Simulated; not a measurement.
# Cu on a Ga site in GaAs

Aim: make a Cu on a Ga site in a supercell of 16 atoms of GaAs, relax it, and find its formation energy, moment and surroundings.

Method: DFT HSE06, scalar-relativistic, plane waves, PAW, in the unnamed code.

1 further run of the same task is left out (for a known fault of the program).

**Measured values to compare with.**

A printed reference work, textbook reports, for a bulk crystal of GaAs at 298 K: lattice constant a 5.65325 ± 0.00002 Å.

The runs below are set against these values where they give the same quantity.

## (1) The starting structure

It takes space group F-43m (No. 216, cubic). The conventional cell has a = 5.750 Å, b = 5.750 Å, c = 5.750 Å, α = 90.00°, β = 90.00°, γ = 90.00°. Ga (site symmetry -43m) is surrounded by 4 As at 2.49 Å. As (site symmetry -43m) is surrounded by 4 Ga at 2.49 Å.

Structure file:

```
Ga As
1.0
     0.00000    2.87509    2.87509
     2.87509    0.00000    2.87509
     2.87509    2.87509    0.00000
Ga As
1 1
Direct
  0.00000 0.00000 0.00000
  0.75000 0.75000 0.75000
```

Source of the structure: the Materials Project (structure only).

## (2) A first look at the start

The input, input.yaml:

```yaml
crystal:
  lattice:
    - [0.0, 2.87509105, 2.87509105]
    - [2.87509105, 0.0, 2.87509105]
    - [2.87509105, 2.87509105, 0.0]
  atoms:
    - { symbol: Ga, position: [0.0, 0.0, 0.0] }
    - { symbol: As, position: [0.75, 0.75, 0.75] }
basis:
  ecutwfc: 420
kpoints:
  mp_grid: { grid: [6, 6, 6] }
hamiltonian:
  xc: hse06
scf:
  occupations: { method: gaussian, width: 0.1 }
output:
  forces: true
  stress: true
  eigenvalues: true
```

Started as:

```
> dft run input.yaml --threads 8 --pin off --max-ram 20480MiB --backend cpu --events-out ev --progress --plain --runs-dir out
```

What it wrote, shortened:

```text
Warning: output.stress: scf.convergence.dr2_threshold = 1e-7 eV (the SCF's general default) is looser than the 2e-10 eV advised for a printed stress (1e-10 eV for each atom of the cell: 2). What an SCF threshold leaves in a stress goes as its square root, and in the free energy as the [...]
Warning: output.stress: scf.exx.energy_threshold = 1e-6 eV is looser than the 2e-8 eV advised for a stress under a hybrid functional (1e-8 eV for each atom of the cell: 2). Every SCF of the exchange loop can meet its threshold on dr2 while the loop round them stops early: no threshold on [...]
Warning: RAYON_NUM_THREADS=8 ignored (pool sized by the plan → 8); use --threads N
[...]
Pseudopotentials: kind: paw
Pseudopotential: Ga, paw, valence charge 13, recommended cutoff 420 eV (normal), Ga.paw
Pseudopotential: As, paw, valence charge 15, recommended cutoff 420 eV (normal), As.paw
Functional definition: HSE06
[...]
Crystal: 2 atoms, lattice volume = 47.532 Å³
[...]
hybrid SCF converged: 2 outer / 11 inner (+8 warm-up), last move |dexx| = 1.79e-6 eV, tail = 4.55e-8 eV
Stability not checked: this state was not tested for a lower state beside it, because the functional holds exact exchange (a hybrid, or Hartree-Fock), whose exchange loop this test does not read (fock_operator; see scf.lower_state_search)
Free energy (F): -8641.574578 eV
Frozen-core exchange: fock
[...]
E sigma→0 (E₀):  -8641.574578 eV
Fermi energy:    7.617939 eV
[...]
--- Forces (eV/Å), atoms counted from 1 ---
  atom   1  Ga    -0.00000000     0.00000000     0.00000000
  atom   2  As     0.00000000     0.00000000     0.00000000
[...]
--- Stress (GPa, compression-positive) ---
       -2.378977       0.000000      -0.000000
        0.000000      -2.378977       0.000000
        0.000000       0.000000      -2.378977
  P = ⅓ Tr σ = -2.3790 GPa (-23.790 kbar)
--- Band table (eV; the first three rows and the last of 16) ---
  k-point 0: bands = ["-31.3933", "-31.3933", "-31.3933", "-31.3835", "-31.3835", "-10.2569", "-10.2569", "-10.2569", "-10.1871", "-10.1871", "-6.4656", "7.1159", "7.1159", "7.1159", "8.1091", "11.6226", "11.6226", "11.6226"]
[...]
```

Wall time 12 s (8 threads of Intel Xeon Platinum 8375C at 2.90GHz (Ice Lake), shared host); peak memory 1.6 GiB.

Read-out: pressure -2.4 GPa, largest force 0.00 eV/Å, gap on this mesh 0.99 eV. By this gap the next run takes a mesh of 8×8×8 and a smearing of 0.02 eV.

## (3) Full relaxation

Changes to input.yaml since step 2:

```diff
@@ -11,3 +11,3 @@
 kpoints:
-  mp_grid: { grid: [6, 6, 6] }
+  mp_grid: { grid: [8, 8, 8] }
 hamiltonian:
@@ -15,3 +15,3 @@
 scf:
-  occupations: { method: gaussian, width: 0.1 }
+  occupations: { method: gaussian, width: 0.02 }
 output:
@@ -20 +20,6 @@
   eigenvalues: true
+relax:
+  adjacent_minimum: "off"
+  f_tol: 0.005
+  max_steps: 80
+  cell: { stress_tol: 0.05 }
```

Started as:

```
> dft run input.yaml --threads 8 --pin off --max-ram 20480MiB --backend cpu --events-out ev --progress --plain --runs-dir out
```

What it wrote:

```text
Warning: RAYON_NUM_THREADS=8 ignored (pool sized by the plan → 8); use --threads N
Engine: dft, x86_64-unknown-linux-gnu
[... 4 set-up lines as earlier in the session ...]
  parameter a = 0.25
  parameter omega = 0.11/bohr
  exchange = pbe_x - a*pbe_x_sr(omega) + a*exact_x_sr(omega)
  correlation = pbe_c
Crystal: 2 atoms, lattice volume = 47.532 Å³
Basis set: ecut = 420 eV, 941 PW (Γ), exchange–correlation on 60×60×60 points (8 copies of the dense FFT grid, shifted against one another)
Bands: 18, of which v1, the nominal top of the filled ones, is band 14 counted from 1 (13 counted from 0)
Symmetry: 24 space group operations
Space group: F-43m (ITA 216), of the structure as read, at distance tolerance 3.6e-5 Å
k-points: 29 of 512 (time reversal used)
Non-local potential: Ga, projectors of the file, l = 0: 2, l = 1: 2, l = 2: 3, l = 3: 1
Non-local potential: As, projectors of the file, l = 0: 2, l = 1: 2, l = 2: 3, l = 3: 1
PAW form: soft (Blöchl's): semilocal exchange-correlation on the pseudo side does not see the compensation charge
PAW frozen core: Ga, regenerated for the run's functional, and the local potential with it (the file was generated under x = pbe(κ = 0.804, μ = 0.2195149727645171), c = pbe(β = 0.06672455060314922))
PAW frozen core: As, regenerated for the run's functional, and the local potential with it (the file was generated under x = pbe(κ = 0.804, μ = 0.2195149727645171), c = pbe(β = 0.06672455060314922))
PAW one-centre angular grid: Ga, 590 points (default); XC on 64 Gauss nodes
PAW one-centre angular grid: As, 590 points (default); XC on 64 Gauss nodes
Initial density: superposition of atomic densities (neutral atoms: chi_scale 0, normalization atom), corrected by the library's trained network
Initial wavefunctions: pseudopotential atomic-orbital guess
Functional: x = pbe(κ = 0.804, μ = 0.2195149727645171), c = pbe(β = 0.06672455060314922), warm-up for x = pbe(κ = 0.804, μ = 0.2195149727645171) + 0.25 (exact − pbe) at short range (hse, ω = 0.20786987370883472 Å⁻¹), c = pbe(β = 0.06672455060314922); HSE06 as pw.x's `hse` composes it (authors' and Libxc's form: `xc: wpbeh`)
SCF iter   1: F=—  HF=-8639.857180 eV  |F-HF|=—  |Δ(HF+E_count)|=         —  Δρ=1.82e-3  dr2=3.12e-3  ethr=1.77e-3  ⟨swp⟩=6.0  Hψ=1993  notcnv=0
preconditioner: auto → none  [insulator: Δε(μ)=0.135 eV  Ē_g=15.259 eV  σ=0.020 eV  W_gap=1.00  n_scr=14 (ndim 8)  ℏωp=22.9 eV  f_vac=0.105  D(μ)=0.00/eV (n_scr^D=0)]
iter 2 solved again at ethr=9.23e-7 eV; its pass at ethr=1.12e-5 eV (dr2=2.58e-4 eV) is discarded
SCF iter   2: F=—  HF=-8639.856672 eV  |F-HF|=—  |Δ(HF+E_count)|=   5.08e-4  Δρ=5.91e-4  dr2=2.63e-4  ethr=9.23e-7  ⟨swp⟩=3.0  Hψ=2492  notcnv=0
SCF iter   3: F=—  HF=-8639.856656 eV  |F-HF|=—  |Δ(HF+E_count)|=   1.59e-5  Δρ=2.72e-4  dr2=4.83e-5  ethr=9.23e-7  ⟨swp⟩=3.0  Hψ=1274  notcnv=0
SCF iter   4: F=—  HF=-8639.856682 eV  |F-HF|=—  |Δ(HF+E_count)|=   2.55e-5  Δρ=1.50e-4  dr2=1.40e-5  ethr=1.73e-7  ⟨swp⟩=3.0  Hψ=1112  notcnv=0
SCF iter   5: F=-8639.856686 eV  HF=-8639.856685 eV  |F-HF|=8.85e-7  |Δ(HF+E_count)|=   3.42e-6  Δρ=4.86e-5  dr2=1.03e-6  ethr=5.01e-8  ⟨swp⟩=3.0  Hψ=1052  notcnv=0
SCF 1 stopped early in 5 iterations: F = -8639.856686 eV  dr2 = 1.03e-6
Initial density: handed on by an earlier stage of this run
Initial wavefunctions: those handed on with the density
Functional: x = pbe(κ = 0.804, μ = 0.2195149727645171) + 0.25 (exact − pbe) at short range (hse, ω = 0.20786987370883472 Å⁻¹), c = pbe(β = 0.06672455060314922); HSE06 as pw.x's `hse` composes it (authors' and Libxc's form: `xc: wpbeh`)
Exchange kernel: α = 0.2500, screened, ω = 0.2079 Å⁻¹, Wigner–Seitz truncation, v(0) = 1046.9314 eV·Å³, q-mesh 8×8×8, nearest image of the exchange supercell L = 32.53 Å, pair-density grid 15×15×15, without the augmentation charges, whose exchange is taken in its separable form by FFT convolution over the k-point mesh (sized by the pseudopotential files, 24×24×24 at the most), smooth part of the exact exchange by density-matrix convolution
Frozen-core exchange: fock
SCF iter   1: F=—  HF=-8641.599973 eV  |F-HF|=—  |Δ(HF+E_count)|=         —  Δρ=1.27e-2  dr2=2.94e-2  ethr=3.67e-8  ⟨swp⟩=8.0  Hψ=2847  notcnv=0
preconditioner: auto → none  [insulator: Δε(μ)=0.870 eV  Ē_g=17.947 eV  σ=0.020 eV  W_gap=1.00  n_scr=14 (ndim 8)  ℏωp=22.9 eV  f_vac=0.095  D(μ)=0.00/eV (n_scr^D=0)]
SCF iter   2: F=—  HF=-8641.580245 eV  |F-HF|=—  |Δ(HF+E_count)|=   1.97e-2  Δρ=2.91e-3  dr2=2.59e-3  ethr=3.67e-8  ⟨swp⟩=5.0  Hψ=2238  notcnv=0
SCF iter   3: F=—  HF=-8641.589884 eV  |F-HF|=—  |Δ(HF+E_count)|=   9.64e-3  Δρ=3.18e-3  dr2=1.61e-3  ethr=3.67e-8  ⟨swp⟩=5.0  Hψ=2141  notcnv=0
SCF iter   4: F=—  HF=-8641.589708 eV  |F-HF|=—  |Δ(HF+E_count)|=   1.76e-4  Δρ=1.12e-3  dr2=2.69e-4  ethr=3.67e-8  ⟨swp⟩=4.0  Hψ=1712  notcnv=0
SCF iter   5: F=—  HF=-8641.589720 eV  |F-HF|=—  |Δ(HF+E_count)|=   1.16e-5  Δρ=5.24e-5  dr2=2.05e-5  ethr=3.67e-8  ⟨swp⟩=4.0  Hψ=1229  notcnv=0
SCF iter   6: F=—  HF=-8641.589929 eV  |F-HF|=—  |Δ(HF+E_count)|=   2.09e-4  Δρ=2.29e-4  dr2=1.05e-5  ethr=9.76e-9  ⟨swp⟩=5.0  Hψ=1576  notcnv=0
SCF iter   7: F=-8641.589921 eV  HF=-8641.589922 eV  |F-HF|=2.06e-7  |Δ(HF+E_count)|=   7.32e-6  Δρ=1.87e-5  dr2=3.42e-7  ethr=9.76e-9  ⟨swp⟩=4.0  Hψ=1334  notcnv=0
SCF 2 stopped early in 7 iterations: F = -8641.589921 eV  dr2 = 3.42e-7
hybrid outer 1: dexx = +1.120e-2 eV, tail = 7.10e-5 eV
Exchange kernel: α = 0.2500, screened, ω = 0.2079 Å⁻¹, Wigner–Seitz truncation, v(0) = 1046.9314 eV·Å³, q-mesh 8×8×8, nearest image of the exchange supercell L = 32.53 Å, pair-density grid 15×15×15, without the augmentation charges, whose exchange is taken in its separable form by FFT convolution over the k-point mesh (sized by the pseudopotential files, 24×24×24 at the most), smooth part of the exact exchange by density-matrix convolution
Frozen-core exchange: fock
SCF iter   1: F=—  HF=-8641.590054 eV  |F-HF|=—  |Δ(HF+E_count)|=         —  Δρ=7.01e-5  dr2=2.21e-6  ethr=1.27e-6  ⟨swp⟩=3.7  Hψ=1169  notcnv=0
preconditioner: auto → none  [insulator: Δε(μ)=0.980 eV  Ē_g=17.781 eV  σ=0.020 eV  W_gap=1.00  n_scr=14 (ndim 8)  ℏωp=22.9 eV  f_vac=0.095  D(μ)=0.00/eV (n_scr^D=0)]
SCF iter   2: F=—  HF=-8641.590055 eV  |F-HF|=—  |Δ(HF+E_count)|=   8.67e-7  Δρ=3.00e-5  dr2=3.71e-7  ethr=5.99e-9  ⟨swp⟩=4.0  Hψ=1686  notcnv=0
SCF iter   3: F=—  HF=-8641.590056 eV  |F-HF|=—  |Δ(HF+E_count)|=   8.79e-7  Δρ=1.36e-5  dr2=1.06e-7  ethr=7.81e-10  ⟨swp⟩=3.2  Hψ=1346  notcnv=0
SCF iter   4: F=—  HF=-8641.590056 eV  |F-HF|=—  |Δ(HF+E_count)|=   2.48e-8  Δρ=1.26e-6  dr2=2.11e-9  ethr=3.17e-10  ⟨swp⟩=3.0  Hψ=1037  notcnv=0
SCF iter   5: F=—  HF=-8641.590056 eV  |F-HF|=—  |Δ(HF+E_count)|=   6.23e-9  Δρ=1.04e-6  dr2=8.54e-10  ethr=2.09e-12  ⟨swp⟩=4.0  Hψ=1725  notcnv=0
SCF iter   6: F=-8641.590056 eV  HF=-8641.590056 eV  |F-HF|=1.09e-9  |Δ(HF+E_count)|=  3.82e-10  Δρ=4.31e-7  dr2=3.45e-10  ethr=2.00e-12  ⟨swp⟩=3.0  Hψ=1190  notcnv=0
SCF 3 stopped early in 6 iterations: F = -8641.590056 eV  dr2 = 3.45e-10
hybrid outer 2: dexx = +1.165e-6 eV, tail = 3.71e-8 eV, Δε = 2.93e-3 eV (about 1.04e-4 eV left of the loop's levels)
Exchange kernel: α = 0.2500, screened, ω = 0.2079 Å⁻¹, Wigner–Seitz truncation, v(0) = 1046.9314 eV·Å³, q-mesh 8×8×8, nearest image of the exchange supercell L = 32.53 Å, pair-density grid 15×15×15, without the augmentation charges, whose exchange is taken in its separable form by FFT convolution over the k-point mesh (sized by the pseudopotential files, 24×24×24 at the most), smooth part of the exact exchange by density-matrix convolution
Frozen-core exchange: fock
SCF iter   1: F=—  HF=-8641.590056 eV  |F-HF|=—  |Δ(HF+E_count)|=         —  Δρ=2.58e-6  dr2=1.86e-9  ethr=6.63e-10  ⟨swp⟩=6.6  Hψ=1321  notcnv=0
preconditioner: auto → none  [insulator: Δε(μ)=0.981 eV  Ē_g=17.780 eV  σ=0.020 eV  W_gap=1.00  n_scr=14 (ndim 8)  ℏωp=22.9 eV  f_vac=0.095  D(μ)=0.00/eV (n_scr^D=0)]
SCF iter   2: F=—  HF=-8641.590056 eV  |F-HF|=—  |Δ(HF+E_count)|=  8.57e-10  Δρ=3.36e-7  dr2=8.46e-11  ethr=5.58e-12  ⟨swp⟩=4.0  Hψ=1392  notcnv=0
SCF iter   3: F=—  HF=-8641.590056 eV  |F-HF|=—  |Δ(HF+E_count)|=  2.31e-10  Δρ=2.73e-7  dr2=3.33e-11  ethr=1.00e-12  ⟨swp⟩=3.0  Hψ=1189  notcnv=0
SCF iter   4: F=-8641.590056 eV  HF=-8641.590056 eV  |F-HF|=5.46e-12  |Δ(HF+E_count)|=  1.64e-11  Δρ=5.39e-8  dr2=1.00e-12  ethr=1.00e-12  ⟨swp⟩=2.0  Hψ=928  notcnv=0
SCF 4 converged in 4 iterations: F = -8641.590056 eV  dr2 = 1.00e-12
  Residual-converged pass: ⟨swp⟩=3.9  Hψ=1699  notcnv=0  max |occ|·‖R‖ = 1.0e-8 eV (tolerance 1.0e-8 eV)  dr2=8.99e-13  dr2_onsite=7.71e-12  max |Δocc| = 2.4e-272
hybrid outer 3: dexx = +3.672e-10 eV, tail = 2.23e-11 eV, Δε = 1.26e-4 eV (about 6.78e-6 eV left of the loop's levels)
relax step   1: F+E_penalty+E_count = -8641.59005576 eV  Δ(F+E_penalty+E_count) = +0.000e0 eV  max|allowed force component| = 1.034e-16 eV/Å  Δτ_max = 0.0000 Å  P = -2.366 GPa  Ω = 47.532 Å³  (22 SCF iters, accepted)
[... 43 lines left out ...]
relax step   2: F+E_penalty+E_count = -8641.60322682 eV  Δ(F+E_penalty+E_count) = -1.317e-2 eV  max|allowed force component| = 1.243e-17 eV/Å  Δτ_max = 0.0000 Å  P = -0.184 GPa  Ω = 45.989 Å³  energy of the carried Pulay correction = +5.597e-4 eV  (18 SCF iters, accepted)
[... 33 lines left out ...]
relax step   3: F+E_penalty+E_count = -8641.60334096 eV  Δ(F+E_penalty+E_count) = -1.141e-4 eV  max|allowed force component| = 2.884e-17 eV/Å  Δτ_max = 0.0000 Å  P = +0.012 GPa  Ω = 45.863 Å³  energy of the carried Pulay correction = +6.062e-4 eV  (14 SCF iters, accepted)
[... 25 lines left out ...]
relax step   4: F+E_penalty+E_count = -8641.60268797 eV  Δ(F+E_penalty+E_count) = +6.530e-4 eV  max|allowed force component| = 3.715e-17 eV/Å  Δτ_max = 0.0000 Å  P = +0.015 GPa  Ω = 45.863 Å³  stress off target by 1.52e-2 GPa  SCF on the basis re-selected at this cell (its energy is not comparable with the rows above)  (11 SCF iters)
basis re-selected at this cell: Δ(F+E_penalty+E_count) = +6.530e-4 eV, ΔP = +0.003 GPa vs the last step (what re-selecting the basis moved, of the pressure what is left beyond the Pulay correction that the steps carried, after the strain that the cell walked since its last selection, with what the two solves' SCF thresholds leave and, on support functions, any second-order correction that the steps lacked; it is no measure of the basis error at this ecutwfc). The dense FFT grid was sized anew with the basis: this SCF ran on 27×27×27 points, the steps before it on 30×30×30, so part of this shift can come from that change (see relax.cell in the input reference). This SCF's stress stands 1.52e-2 GPa from its target on what of the cell is left free (relax.cell.stress_tol is 5.00e-2 GPa) and its largest allowed force component is 3.72e-17 eV/Å (relax.f_tol is 5.00e-3 eV/Å): within both
hybrid SCF converged: 2 outer / 11 inner (+0 warm-up), last move |dexx| = 5.36e-10 eV, tail = 2.71e-11 eV
Stability not checked: this state was not tested for a lower state beside it, because the functional holds exact exchange (a hybrid, or Hartree-Fock), whose exchange loop this test does not read (fock_operator; see scf.lower_state_search)
Free energy (F): -8641.602688 eV
Frozen-core exchange: fock
Harris-Foulkes:  -8641.602688 eV  (|F-HF|=0.00e0)
Internal energy: -8641.602688 eV  (E = F + TS)
E sigma→0 (E₀):  -8641.602688 eV
Fermi energy:    8.219241 eV
--- Per-component energies (eV) ---
  E_band       = -392.537462
  E_kinetic    = 217.248824
  E_local      = -3941.420149  (includes V_loc(G=0)·N_el)
  E_nonlocal   = -244.759637
  E_hartree    = 1987.942041
  E_xc         = -119.206149
  E_vxc        = -109.769655  (∫ρ·V_xc dr)
  E_exx        = -109.312346  (= α·E_x^exact, valence–valence)
  E_paw        = -3746.204921  (= ΣΔE_a)
  E_vpaw       = -71.096116  (= ΣTr[D̂ρ^β])
  E_aug_tail   = -0.000110  (compensation charges beyond the density's cutoff)
  E_ewald      = -2685.242243
  E_core_change = -0.647998  (= ΣΔE_core)
  E_smearing   = -0.000000  (= −TS)
  E_closure    = 0.000000  (closes the sum)
  Σ components = -8641.602688   (vs F -8641.602688, Δ=0.00e0)
--- Forces (eV/Å), atoms counted from 1 ---
  atom   1  Ga    -0.00000000     0.00000000     0.00000000
  atom   2  As     0.00000000     0.00000000     0.00000000
  max |Σ_I F_I| component: 7.84e-17 eV/Å
--- Stress (GPa, compression-positive) ---
        0.015202       0.000000       0.000000
        0.000000       0.015202       0.000000
        0.000000       0.000000       0.015202
  P = ⅓ Tr σ = 0.0152 GPa (0.152 kbar)
--- Band table (eV; the first three rows and the last of 29) ---
  k-point 0: bands = ["-30.9706", "-30.9706", "-30.9706", "-30.9596", "-30.9596", "-9.8280", "-9.8280", "-9.8280", "-9.7504", "-9.7504", "-6.2696", "7.5785", "7.5785", "7.5785", "8.8596", "12.1030", "12.1030", "12.1030"]
  k-point 1: bands = ["-30.9706", "-30.9705", "-30.9705", "-30.9596", "-30.9596", "-9.8355", "-9.8250", "-9.8250", "-9.7506", "-9.7506", "-6.0776", "5.6208", "7.3356", "7.3356", "9.8922", "12.4673", "12.4673", "12.5478"]
  k-point 2: bands = ["-30.9704", "-30.9702", "-30.9702", "-30.9595", "-30.9595", "-9.8530", "-9.8182", "-9.8182", "-9.7505", "-9.7505", "-5.5369", "3.2093", "6.8685", "6.8685", "9.7637", "13.0095", "13.0095", "14.4221"]
  k-point 28: bands = ["-30.9703", "-30.9700", "-30.9690", "-30.9597", "-30.9591", "-9.8935", "-9.8011", "-9.7888", "-9.7603", "-9.7475", "-3.5324", "0.4780", "3.8062", "4.0451", "13.0175", "13.1271", "13.9102", "14.4212"]
--- Relaxed structure (3 steps of the walk, 3 accepted, 1 SCFs on fresh bases) ---
  F+E_penalty+E_count = -8641.60268797 eV   max|allowed force component| = 3.715e-17 eV/Å   (the final SCF, on the basis selected at the relaxed cell)
  cell:  # Å, volume = 45.8633 Å³
    - [1.2228892878949416e-33, 2.8410467108347004, 2.8410467108347004]
    - [2.8410467108347004, 4.3820199482902076e-33, 2.8410467108347004]
    - [2.8410467108347004, 2.8410467108347004, 6.0125389988167966e-33]
  atoms:
    - { symbol: Ga, position: [7.089430638413433e-34, -7.089430638413433e-34, -7.201075215396322e-34] }
    - { symbol: As, position: [0.7500000000000001, 0.7500000000000001, 0.7500000000000001] }
```

Run time: 77 s. Hardware: 8 threads of Intel Xeon Platinum 8375C at 2.90GHz (Ice Lake), shared host; peak memory 3.6 GiB.

The steps of the relaxation:

```csv
step,E - E(step 1) (eV/cell),largest force component (eV/Å),pressure (GPa),volume (Å³)
1,0.0000,0.0000,-2.37,47.53
2,-0.0132,0.0000,-0.18,45.99
3,-0.0133,0.0000,0.01,45.86
4,-0.0126,0.0000,0.02,45.86
```

Step 1 is the start. Step 4 repeats the geometry before it on a plane-wave basis chosen anew for that cell, so its energy need not be comparable with the rows above.

Lengths and angles in the start's conventional setting:

|  | before | after | change |
| --- | --- | --- | --- |
| a (Å) | 5.750 | 5.682 | -1.2 % |
| b (Å) | 5.750 | 5.682 | -1.2 % |
| c (Å) | 5.750 | 5.682 | -1.2 % |
| volume (Å³/atom) | 23.77 | 22.93 | -3.5 % |
| shortest distance (Å) | 2.490 | 2.460 | -1.2 % |
| space group (0.01 Å) | F-43m | F-43m | same |

The run keeps the 24 symmetry operations of the start, so it could not have lowered the symmetry.

(Continued in part 2 of 4.)
